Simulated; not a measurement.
**C3H10Ge: a spread of methods and bases**

Aim: run C3H10Ge under a spread of inputs, and see what each costs and gives.

Computed with an electronic-structure code, Gaussian basis. Level: the settings change from run to run.

**What is known from experiment.**

Trimethylgermane has an electric dipole moment of $0.6685\ \mathrm{D}$, measured on the gas at $298.15\ \mathrm{K}$ and $100\ \mathrm{Torr}$ [1].

The vertical ionisation energies come from photoelectron spectra of the vapour taken with He(I) and He(II) radiation. The first two bands lie at $10.57\ \mathrm{eV}$ ($4e$) and $10.93\ \mathrm{eV}$ ($4a_1$) [1]. Further bands follow at $13.13\ \mathrm{eV}$ ($1a_2$), $13.90\ \mathrm{eV}$ ($3e$), $14.30\ \mathrm{eV}$ ($2e$), $16.40\ \mathrm{eV}$ ($3a_1$) and $18.02\ \mathrm{eV}$ ($2a_1$) [1]. The orbital labels, which count valence orbitals only, were assigned with the help of semi-empirical calculations [1]. The energies are therefore firmer ground for comparison than the order of the orbitals, above all for the first two bands, which are only $0.36\ \mathrm{eV}$ apart.

X-ray photoelectron spectroscopy of the gas gives core binding energies of $36.35\ \mathrm{eV}$ for Ge 3d and $289.88\ \mathrm{eV}$ for C 1s, on a scale calibrated to the Ne 2s and Ar 2p$_{3/2}$ lines [1].

For the Ge–H bond, reference works give a dissociation enthalpy at $298\ \mathrm{K}$ of $340 \pm 10\ \mathrm{kJ\,mol^{-1}}$ [3], also printed as $81 \pm 2\ \mathrm{kcal\,mol^{-1}}$ [2]; the two agree within rounding. The same figure is listed as derived from the kinetics of the reaction with iodine [1]. It is an older value, and later work places the bond strength higher, so it is a poor test of a calculation. A static bond energy also differs from this enthalpy by more than the quoted uncertainty: it should be larger by roughly $15\ \mathrm{kJ\,mol^{-1}}$, because the zero-point energy of the Ge–H stretching and bending modes is lost on dissociation, and the thermal terms offset only part of this.

Sources

[1] a printed reference work, on properties and spectra of trimethylgermane
[2] a printed reference work, on bond dissociation energies of polyatomic molecules
[3] a printed reference work, on bond dissociation energies of polyatomic molecules

This is context; the session makes no direct comparison.

**1. The geometry**

An earlier PBE0-D4 in a triple-zeta def2 set relaxation fixed the geometry.

SMILES `[CH3][GeH]([CH3])[CH3]`, 14 atoms, charge 0, spin multiplicity 1.

Atoms are counted from 1 here; the program's logs count them from 0.

Bond lengths: C1–Ge2 1.956 Å, C1–H5 1.091 Å, C1–H6 1.091 Å, C1–H7 1.092 Å, Ge2–C3 1.956 Å, Ge2–C4 1.956 Å, Ge2–H8 1.548 Å, C3–H9 1.092 Å, C3–H10 1.091 Å, C3–H11 1.091 Å, C4–H12 1.091 Å, C4–H13 1.092 Å, C4–H14 1.091 Å. Angles: Ge2–C1–H5 110.7°, Ge2–C1–H6 110.7°, Ge2–C1–H7 110.2°, H5–C1–H6 108.3°, H5–C1–H7 108.4°, H6–C1–H7 108.4°, C1–Ge2–C3 109.9°, C1–Ge2–C4 109.9°, C1–Ge2–H8 109.1°, C3–Ge2–C4 109.9°, C3–Ge2–H8 109.0°, C4–Ge2–H8 109.0°, Ge2–C3–H9 110.2°, Ge2–C3–H10 110.7°, Ge2–C3–H11 110.7°, H9–C3–H10 108.4°, H9–C3–H11 108.4°, H10–C3–H11 108.3° and more.

**2. RPA/ANO-RCC-VTZP**

This run has finite nuclei.

The input, in.yaml:

```yaml
crystal:
  periodic: [false, false, false]
  atoms:
    - {symbol: C, position_ang: [-0.906948, 1.089890, -1.189931]}
    - {symbol: Ge, position_ang: [-0.380342, 0.011898, 0.355545]}
    - {symbol: C, position_ang: [1.255888, 0.736863, 1.146130]}
    - {symbol: C, position_ang: [-0.088725, -1.842742, -0.195016]}
    - {symbol: H, position_ang: [-1.822443, 0.700783, -1.638551]}
    - {symbol: H, position_ang: [-1.081879, 2.126306, -0.896619]}
    - {symbol: H, position_ang: [-0.119925, 1.074848, -1.946608]}
    - {symbol: H, position_ang: [-1.512267, 0.053691, 1.409951]}
    - {symbol: H, position_ang: [2.068167, 0.718065, 0.416726]}
    - {symbol: H, position_ang: [1.559373, 0.148607, 2.013680]}
    - {symbol: H, position_ang: [1.105683, 1.769090, 1.466663]}
    - {symbol: H, position_ang: [-0.996444, -2.263793, -0.630398]}
    - {symbol: H, position_ang: [0.706602, -1.894521, -0.941312]}
    - {symbol: H, position_ang: [0.200260, -2.458285, 0.658439]}
basis:
  gaussian: {orbitals: ANO-RCC-VTZP, nuclear_model: gaussian}
hamiltonian: {xc: {name: HF}}
correlation: {method: rpa}
```

Launch:

```bash
$ dft run in.yaml --threads 4 --pin off --events-out ev --progress --plain --max-ram 10444MiB
```

The log of the run:

```text
Functional definition: HF
  name "HF"
  cite "Fock, Z. Phys. 61, 126 (1930) doi:10.1007/BF01340294"
  parent pbe
  exchange = exact_x
  correlation = 0
1570 factors; integrals over basis functions are off by at most 1.1e-3 eV
mean field evaluation 1: about -60313.3508 eV, gradient 4.0e1 eV
mean field evaluation 2: about -60313.4257 eV, gradient 4.0e1 eV
mean field evaluation 4: about -60317.4422 eV, gradient 4.5e0 eV
mean field evaluation 8: about -60317.4919 eV, gradient 2.8e-1 eV
mean field -60317.49215974 eV, -2216.6269522060 hartree, gradient 4.9e-6 eV, S^2 0.000000; 0 other end points of the search recorded, 0 dependent functions left out
12 core orbitals not correlated: weight in the atoms' cores, before any rotation towards them, 1.000 or more for the frozen orbitals, at most 0.000 for the correlated occupied ones
reference -60317.49215974 eV, -2216.6269522060 hartree; 18, 18 occupied and 243, 243 virtual orbitals, 1570 factors
Total energy: -60351.01509516 eV, -2217.8588973600 hartree
Relativity: scalar
```

Wall time 14 s (4 threads of Arm Neoverse V1, shared host); peak memory 0.92 GiB.

**3. wPBEh/aug-cc-pVDZ**

This run has charge -1, multiplicity 2, finite nuclei.

Edit in.yaml of step 2 so:

```diff
@@ -18,4 +18,6 @@
 basis:
-  gaussian: {orbitals: ANO-RCC-VTZP, nuclear_model: gaussian}
-hamiltonian: {xc: {name: HF}}
-correlation: {method: rpa}
+  gaussian: {orbitals: aug-cc-pVDZ, nuclear_model: gaussian}
+total_charge: -1
+magnetization: {spin_polarized: true, initial_magnetization: 1}
+hamiltonian: {xc: {name: wPBEh}}
+output: {forces: true}
```

Launched as before.

The log of the run, cut to the lines that bear on the results:

```text
Functional definition: wPBEh
  name "wPBEh"
  cite "Heyd, Scuseria & Ernzerhof, J. Chem. Phys. 118, 8207 (2003) doi:10.1063/1.1564060"
  cite "Krukau, Vydrov, Izmaylov & Scuseria, J. Chem. Phys. 125, 224106 (2006) doi:10.1063/1.2404663"
  cite "Heyd & Scuseria, J. Chem. Phys. 120, 7274 (2004) doi:10.1063/1.1668634"
  cite "Ernzerhof & Perdew, J. Chem. Phys. 109, 3313 (1998) doi:10.1063/1.476928"
  cite "Perdew, Burke & Ernzerhof, Phys. Rev. Lett. 77, 3865 (1996) doi:10.1103/PhysRevLett.77.3865"
  parent pbe
[...]
1960 factors; integrals over basis functions are off by at most 9.1e-4 eV
262 factors; integrals over basis functions are off by at most 3.1e-7 eV
[...]
mean field -59780.54470382 eV, -2196.8944971567 hartree, gradient 1.3e-5 eV, S^2 0.750095; 10 other end points of the search recorded, 0 dependent functions left out
[...]
Atom 4 at    -1.822443     0.700783    -1.638551 Å, force    -0.243494    -0.112413    -0.129269 eV/Å
Atom 5 at    -1.081879     2.126306    -0.896619 Å, force    -0.036744     0.285168     0.077626 eV/Å
Atom 6 at    -0.119925     1.074848    -1.946608 Å, force     0.162705     0.007384    -0.176945 eV/Å
Atom 7 at    -1.512267     0.053691     1.409951 Å, force    -0.031794     0.000786     0.030338 eV/Å
Atom 8 at     2.068167     0.718065     0.416726 Å, force     0.189363     0.003510    -0.147263 eV/Å
Atom 9 at     1.559373     0.148607     2.013680 Å, force     0.089380    -0.166819     0.229900 eV/Å
Atom 10 at     1.105683     1.769090     1.466663 Å, force    -0.037606     0.284122     0.076956 eV/Å
Atom 11 at    -0.996444    -2.263793    -0.630398 Å, force    -0.243464    -0.110902    -0.128452 eV/Å
Atom 12 at     0.706602    -1.894521    -0.941312 Å, force     0.171987    -0.029762    -0.164511 eV/Å
Atom 13 at     0.200260    -2.458285     0.658439 Å, force     0.089823    -0.165910     0.230400 eV/Å
Dipole moment:     0.004214    -0.001201    -0.001908 e Å
```

It took 43 s on 4 threads of Arm Neoverse V1, shared host; peak memory 1.3 GiB.

Largest force 0.298 eV/Å, ⟨S²⟩ 0.750.

**4. PBE0-DH/def2-TZVP**

This run has charge +1, multiplicity 2, high accuracy.

Edit in.yaml of step 3 so:

```diff
@@ -18,6 +18,7 @@
 basis:
-  gaussian: {orbitals: aug-cc-pVDZ, nuclear_model: gaussian}
-total_charge: -1
+  gaussian: {orbitals: def2-TZVP}
+total_charge: 1
 magnetization: {spin_polarized: true, initial_magnetization: 1}
-hamiltonian: {xc: {name: wPBEh}}
+hamiltonian: {xc: {name: PBE0-DH}}
+accuracy: high
 output: {forces: true}
```

Same command.

The log of the run, cut to the lines that bear on the results:

```text
Functional definition: PBE0-DH
  name "PBE0-DH"
  cite "Brémond & Adamo, J. Chem. Phys. 135, 024106 (2011) doi:10.1063/1.3604569"
  cite "Perdew, Burke & Ernzerhof, Phys. Rev. Lett. 77, 3865 (1996) doi:10.1103/PhysRevLett.77.3865"
[...]
3798 factors; integrals over basis functions are off by at most 2.0e-8 eV
[...]
mean field -59766.96944050 eV, -2196.3956154314 hartree, gradient 4.6e-8 eV, S^2 0.760929; 10 other end points of the search recorded, 0 dependent functions left out
12 core orbitals not correlated: weight in the atoms' cores, before any rotation towards them, 1.000 or more for the frozen orbitals, at most 0.000 for the correlated occupied ones
reference -59766.96944280 eV, -2196.3956155159 hartree; 18, 17 occupied and 171, 172 virtual orbitals, 3798 factors
second order -25.14902495 eV of doubles, -0.00000000 eV of singles
[...]
Atom 4 at    -1.822443     0.700783    -1.638551 Å, force    -0.017572    -0.773985     0.656485 eV/Å
Atom 5 at    -1.081879     2.126306    -0.896619 Å, force     0.280051    -0.200840     0.952920 eV/Å
Atom 6 at    -0.119925     1.074848    -1.946608 Å, force     0.205697    -0.298848     0.368897 eV/Å
Atom 7 at    -1.512267     0.053691     1.409951 Å, force     0.146046     0.107300    -0.352163 eV/Å
Atom 8 at     2.068167     0.718065     0.416726 Å, force    -0.156806     0.005853     0.006106 eV/Å
Atom 9 at     1.559373     0.148607     2.013680 Å, force    -0.574164    -0.424828     0.045278 eV/Å
Atom 10 at     1.105683     1.769090     1.466663 Å, force     0.080388    -0.128236     0.018339 eV/Å
Atom 11 at    -0.996444    -2.263793    -0.630398 Å, force     0.132422    -0.029910     0.070416 eV/Å
Atom 12 at     0.706602    -1.894521    -0.941312 Å, force    -0.107665     0.099221     0.055112 eV/Å
Atom 13 at     0.200260    -2.458285     0.658439 Å, force    -0.100905     0.481042     0.515109 eV/Å
Dipole moment:    -0.011031     0.217275    -0.404259 e Å
```

Wall time 4.3 min (4 threads of Arm Neoverse V1, shared host); peak memory 1.7 GiB.

Largest force 4.240 eV/Å, ⟨S²⟩ 0.761.

**5. revPBE0/def2-SVP**

This run has charge -1, multiplicity 2, D3(BJ) with three-body dispersion, relativity set to scalar, high accuracy.

Edit in.yaml of step 4 so:

```diff
@@ -18,7 +18,6 @@
 basis:
-  gaussian: {orbitals: def2-TZVP}
-total_charge: 1
+  gaussian: {orbitals: def2-SVP}
+total_charge: -1
 magnetization: {spin_polarized: true, initial_magnetization: 1}
-hamiltonian: {xc: {name: PBE0-DH}}
+hamiltonian: {xc: {name: revPBE0}, dispersion: d3bjatm, pseudopotentials: {relativity: scalar}}
 accuracy: high
-output: {forces: true}
```

Same command.

The log of the run, cut to the lines that bear on the results:

```text
Functional definition: revPBE0
  name "revPBE0"
  cite "Zhang & Yang, Phys. Rev. Lett. 80, 890 (1998) doi:10.1103/PhysRevLett.80.890"
  cite "Adamo & Barone, J. Chem. Phys. 110, 6158 (1999) doi:10.1063/1.478522"
  cite "Perdew, Burke & Ernzerhof, Phys. Rev. Lett. 77, 3865 (1996) doi:10.1103/PhysRevLett.77.3865"
[...]
2961 factors; integrals over basis functions are off by at most 9.5e-9 eV
[...]
mean field -60242.61126448 eV, -2213.8751300613 hartree, gradient 7.8e-8 eV, S^2 0.750913; 6 other end points of the search recorded, 0 dependent functions left out
reference -60242.61126916 eV, -2213.8751302332 hartree; 31, 30 occupied and 93, 94 virtual orbitals, 2961 factors
Total energy: -60243.17882445 eV, -2213.8959875053 hartree
Relativity: scalar
```

It took 16 s on 4 threads of Arm Neoverse V1, shared host; peak memory 0.9 GiB.

⟨S²⟩ 0.751.

**6. wB97X/6-31G**

Set apart from the defaults: charge -1, multiplicity 2, a grid of angular degree 47, finite nuclei.

Edit in.yaml of step 5 so:

```diff
@@ -18,6 +18,6 @@
 basis:
-  gaussian: {orbitals: def2-SVP}
+  gaussian: {orbitals: 6-31G, final_grid: {core_spheres: 20, valence_spheres: 16, degree: 47}, nuclear_model: gaussian}
 total_charge: -1
 magnetization: {spin_polarized: true, initial_magnetization: 1}
-hamiltonian: {xc: {name: revPBE0}, dispersion: d3bjatm, pseudopotentials: {relativity: scalar}}
-accuracy: high
+hamiltonian: {xc: {name: wB97X}}
+output: {forces: true}
```

The command is unchanged.

The log of the run, cut to the lines that bear on the results:

```text
Functional definition: wB97X
  name "wB97X"
  cite "Chai & Head-Gordon, J. Chem. Phys. 128, 084106 (2008) doi:10.1063/1.2834918"
  cite "Becke, J. Chem. Phys. 107, 8554 (1997) doi:10.1063/1.475007"
[...]
  # The coefficients of nought are those of the uniform gas.
[...]
      + exact_x_lr(omega)
[...]
      + integral(e_c_pw_opposite_spin*poly(b97_u_opposite, 1, cos1, cos2, cos3, cos4))
951 factors; integrals over basis functions are off by at most 4.0e-4 eV
309 factors; integrals over basis functions are off by at most 2.9e-6 eV
[...]
mean field -59778.96519388 eV, -2196.8364512372 hartree, gradient 4.2e-7 eV, S^2 0.751125; 6 other end points of the search recorded, 0 dependent functions left out
[...]
reference -59778.96518241 eV, -2196.8364508158 hartree; 31, 30 occupied and 45, 46 virtual orbitals, 951 factors
Total energy: -59778.96518241 eV, -2196.8364508158 hartree
[...]
Atom 4 at    -1.822443     0.700783    -1.638551 Å, force    -0.118490    -0.104061     0.049542 eV/Å
Atom 5 at    -1.081879     2.126306    -0.896619 Å, force    -0.024080     0.077686     0.143887 eV/Å
Atom 6 at    -0.119925     1.074848    -1.946608 Å, force     0.253410     0.117022    -0.477769 eV/Å
Atom 7 at    -1.512267     0.053691     1.409951 Å, force    -0.251432     0.144072    -0.025844 eV/Å
Atom 8 at     2.068167     0.718065     0.416726 Å, force     0.372624    -0.049905    -0.322513 eV/Å
Atom 9 at     1.559373     0.148607     2.013680 Å, force    -0.298269    -0.115982    -0.269228 eV/Å
Atom 10 at     1.105683     1.769090     1.466663 Å, force     0.077519     0.643214     0.220882 eV/Å
Atom 11 at    -0.996444    -2.263793    -0.630398 Å, force    -0.460963    -0.392077    -0.317675 eV/Å
Atom 12 at     0.706602    -1.894521    -0.941312 Å, force     0.387111    -0.019327    -0.305211 eV/Å
Atom 13 at     0.200260    -2.458285     0.658439 Å, force    -0.019695     0.417365     0.007670 eV/Å
Dipole moment:    -0.008329     0.360600    -0.686469 e Å
```

Wall time 20 s (4 threads of Arm Neoverse V1, shared host); peak memory 0.39 GiB.

Largest force 2.863 eV/Å, ⟨S²⟩ 0.751.

(Continued in part 2 of 2.)
